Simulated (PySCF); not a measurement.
# C3H5N (propanenitrile) at 6 levels

We compute a comparison of 6 runs (HF/STO-3G, HF/3-21G, B3LYP/6-31G*, B2PLYP/def2-SVPD, wB97M-V/def2-SVPD, wB97X/def2-SVPD) of C3H5N (propanenitrile). Input form: a Python script.

Program for the calculation: PySCF 2.14.0.

3 further runs of the same task are left out: 3 set aside as unsound or not needed.

**Experimental background.**

Ethyl cyanide is an asymmetric top close to the prolate limit [1]. For the parent isotopologue in its ground vibrational state, rotational spectroscopy gives A = 27663.68206 ± 0.00052 MHz, B = 4714.187784 ± 0.000080 MHz and C = 4235.085063 ± 0.000074 MHz, quoted from earlier work [1].

Three species carrying two ¹³C atoms were measured by submillimetre spectroscopy on enriched gas at room temperature and about 10 Pa [1]. Their ground-state constants A, B and C, rounded to 0.001 MHz, are:

- CH₃¹³CH₂¹³CN: 27021.859, 4673.124 and 4186.642 MHz [1]
- ¹³CH₃CH₂¹³CN: 27314.275, 4572.984 and 4112.859 MHz [1]
- ¹³CH₃¹³CH₂CN: 26713.800, 4584.330 and 4107.934 MHz [1]

The standard deviations for these three species are below 0.0003 MHz for A and below 0.00004 MHz for B and C [1]. All four sets refer to Watson's S reduction in the Iʳ representation [1]. Relative to the parent, A falls by 349.407 MHz in ¹³CH₃CH₂¹³CN and by 949.882 MHz in ¹³CH₃¹³CH₂CN; such differences test a computed geometry with much of the vibrational contribution cancelled.

The constants themselves are averages over zero-point motion. They generally lie below those of the static equilibrium structure, by roughly 1 % or less, which is still far more than the experimental uncertainty.

The dipole moment of the parent species has components of 3.816 ± 0.003 D along the a inertial axis and 1.235 ± 0.001 D along the b axis, both quoted from earlier work [1]. The large moment is attributed to the cyano group [1]. A compiled total moment of 4.02 D [3] agrees with the vector sum of these components to about 0.01 D.

The compiled standard enthalpy of formation of the gas is 51.7 kJ/mol [2]. For breaking the CH₃–CH₂CN bond, a compiled enthalpy at 298 K is 336.4 ± 4.2 kJ/mol [4]; this is an older value, and later work is somewhat higher. Loss of zero-point energy on dissociation, only partly offset by thermal terms, places the bond enthalpy roughly 30 kJ/mol below the purely electronic dissociation energy.

Sources

[1] "Spectroscopic study and astronomical detection of doubly 13C-substituted ethyl cyanide" (2016, arXiv:1604.03256)
[2] a printed reference work, on standard thermodynamic properties of chemical substances
[3] a printed reference work, on electric dipole moments of carbon-containing molecules
[4] a printed reference work, on bond dissociation energies of polyatomic molecules

The runs below aren't set against these values.

### 1 The structure to begin with

C3H5N has 9 atoms, charge 0, and is taken as a singlet. SMILES: `CCC#N`. Geometry: relaxed at PBE0-D4/def2-TZVP.

Bond lengths: C1–C2 1.526 Å, C2–C3 1.455 Å, C3–N4 1.150 Å, C1–H5 1.091 Å, C1–H6 1.091 Å, C1–H7 1.091 Å, C2–H8 1.094 Å, C2–H9 1.094 Å. Some angles: C1–C2–C3 112.4°, C2–C3–N4 179.0°, C1–C2–H8 110.8°, C1–C2–H9 110.8°, C3–C2–H8 108.0°, C3–C2–H9 108.0°, C2–C1–H5 110.9°, C2–C1–H6 109.9°, C2–C1–H7 110.9°, H8–C2–H9 106.7°.

### 2 A single-point energy at HF/STO-3G (run 1)

Input file job.py:

```python
from pyscf import gto

molecule = gto.Mole()
molecule.atom = '''
C     -0.768230     1.564618    -0.828021
C     -0.221344    -0.601727     0.994431
C      1.853349    -2.191194     0.141994
N      3.496825    -3.425544    -0.561230
H     -1.281008     0.848071    -2.690970
H     -2.331639     2.702554    -0.113818
H      0.880764     2.782244    -1.040521
H     -1.888252    -1.801003     1.228398
H      0.259497     0.121944     2.869719
'''
molecule.spin = 0
molecule.unit = 'bohr'
molecule.verbose = 3
molecule.max_memory = 1860
molecule.basis = 'sto-3g'
molecule.build()

mf = molecule.RHF()
mf.conv_tol = 1e-10
mf.kernel()
if not mf.converged:
    mf = mf.newton().run(mf.mo_coeff, mf.mo_occ)

etot = mf.e_tot
print('E = %.10f Eh' % etot)
```

Run with:

```
$ OMP_NUM_THREADS=1 python job.py
```

What it wrote:

```text
converged SCF energy = -168.850383373551
E = -168.8503833736 Eh
```

It took 0.89 s on 1 thread of Arm Neoverse V1, shared host; peak memory 0.12 GiB.

### 3 A single-point energy at HF/3-21G (run 2)

Input file input.py:

```python
# CCC#N
from pyscf import gto

mol = gto.M(
    atom='''
C     -0.406530     0.827960    -0.438170
C     -0.117130    -0.318420     0.526230
C      0.980750    -1.159530     0.075140
N      1.850440    -1.812720    -0.296990
H     -0.677880     0.448780    -1.424000
H     -1.233850     1.430130    -0.060230
H      0.466080     1.472300    -0.550620
H     -0.999220    -0.953050     0.650040
H      0.137320     0.064530     1.518590
''',
    verbose=4,
    basis='3-21g',
    spin=0,
    max_memory=1860,
)

mf = mol.RHF()
mf.conv_tol = 1e-10
mf.kernel()
if not mf.converged:
    mf = mf.newton().run(mf.mo_coeff, mf.mo_occ)

e_tot = mf.e_tot
print(f'total energy: {e_tot:.8f} hartree')
```

Run with:

```
$ OMP_NUM_THREADS=1 python input.py
```

What it wrote:

```text
PySCF version 2.14.0

[... 65 lines left out ...]
converged SCF energy = -170.010523953105
total energy: -170.01052395 hartree
```

Wall time 0.91 s (1 thread of Arm Neoverse V1, shared host); peak memory 0.12 GiB.

### 4 A single-point energy at B3LYP/6-31G(d) (spherical functions) (run 3)

Input file job.py:

```python
# CCC#N
from pyscf import gto, dft

mol = gto.M(
    atom='''
C     -0.768230     1.564618    -0.828021
C     -0.221344    -0.601727     0.994431
C      1.853349    -2.191194     0.141994
N      3.496825    -3.425544    -0.561230
H     -1.281008     0.848071    -2.690970
H     -2.331639     2.702554    -0.113818
H      0.880764     2.782244    -1.040521
H     -1.888252    -1.801003     1.228398
H      0.259497     0.121944     2.869719
''',
    basis='6-31g*',
    unit='bohr',
    max_memory=1860,
    verbose=3,
)

ks = dft.RKS(mol, xc='b3lyp')
ks.grids.level = 5
ks.conv_tol = 1e-10
ks.kernel()
if not ks.converged:
    ks = ks.newton().run(ks.mo_coeff, ks.mo_occ)

e_final = ks.e_tot
print('Final energy', e_final)
```

Run with:

```
$ OMP_NUM_THREADS=1 python job.py
```

What it wrote:

```text
converged SCF energy = -172.064011041009
Final energy -172.06401104100854
```

It took 13 s on 1 thread of Arm Neoverse V1, shared host; peak memory 0.34 GiB.

Runs 4 to 5 aren't shown in full; the table further down has their settings and results.

### 5 A single-point energy at wB97X/def2-SVPD (run 6)

Input file calc.py:

```python
from pyscf import gto, dft

mol = gto.M(
    atom='''
C       -0.406530       0.827960      -0.438170
C       -0.117130      -0.318420       0.526230
C        0.980750      -1.159530       0.075140
N        1.850440      -1.812720      -0.296990
H       -0.677880       0.448780      -1.424000
H       -1.233850       1.430130      -0.060230
H        0.466080       1.472300      -0.550620
H       -0.999220      -0.953050       0.650040
H        0.137320       0.064530       1.518590
''',
    verbose=4,
    max_memory=1860,
    basis='def2-svpd',
)

myscf = dft.RKS(mol, xc='wb97x')
myscf.grids.level = 5
myscf.conv_tol = 1e-10
myscf.kernel()
if not myscf.converged:
    myscf = myscf.newton().run(myscf.mo_coeff, myscf.mo_occ)

energy = myscf.e_tot
print('E = %.10f Eh' % energy)
```

Run with:

```
$ OMP_NUM_THREADS=1 python calc.py
```

What it wrote:

```text
PySCF version 2.14.0

[... 76 lines left out ...]
converged SCF energy = -171.898617692653
E = -171.8986176927 Eh
```

Wall time 39 s (1 thread of Arm Neoverse V1, shared host); peak memory 0.66 GiB.

### 6 All runs side by side

| run | level | integration grid | frozen core orbitals | energy (Eh) | dipole moment (D) | HOMO energy (eV) | LUMO energy (eV) | wall time |
| --- | --- | --- | --- | --- | --- | --- | --- | --- |
| 1 | HF/STO-3G | – | – | -168.850383 | 3.15 | -10.94 | 9.87 | 0.89 s |
| 2 | HF/3-21G | – | – | -170.010524 | 3.98 | -12.34 | 5.68 | 0.91 s |
| 3 | B3LYP/6-31G* (spherical functions) | 5 | – | -172.064011 | 3.88 | -8.78 | 1.00 | 13 s |
| 4 | B2PLYP/def2-SVPD | 5 | 4 | -171.767281 | 4.19 | -10.56 | 1.00 | 28 s |
| 5 | wB97M-V/def2-SVPD | 5 | – | -171.864651 | 4.11 | -11.73 | 1.37 | 2.1 min |
| 6 | wB97X/def2-SVPD | 5 | – | -171.898618 | 4.17 | -11.89 | 2.17 | 39 s |

### 7 Summary of results

| quantity | value |
| --- | --- |
| run 6: total energy | -171.89862 Eh |
| run 6: dipole moment | 4.17 D |
| run 6: HOMO energy | -11.89 eV |
| run 6: LUMO energy | 2.17 eV |
| run 6: HOMO–LUMO gap | 14.06 eV |

What this shows: The dipole moment (its size) runs from 3.15 D (HF/STO-3G) to 4.19 D (B2PLYP/def2-SVPD). The two ends differ in method and basis. A double hybrid's value is that of its SCF part. The HOMO–LUMO gap runs from 9.79 eV (B3LYP/6-31G*) to 20.81 eV (HF/STO-3G). Totals of different functionals can't be ranked against each other. In run 1 the basis is minimal, so the values are rough. All runs together took 3.4 min, the longest 2.1 min.
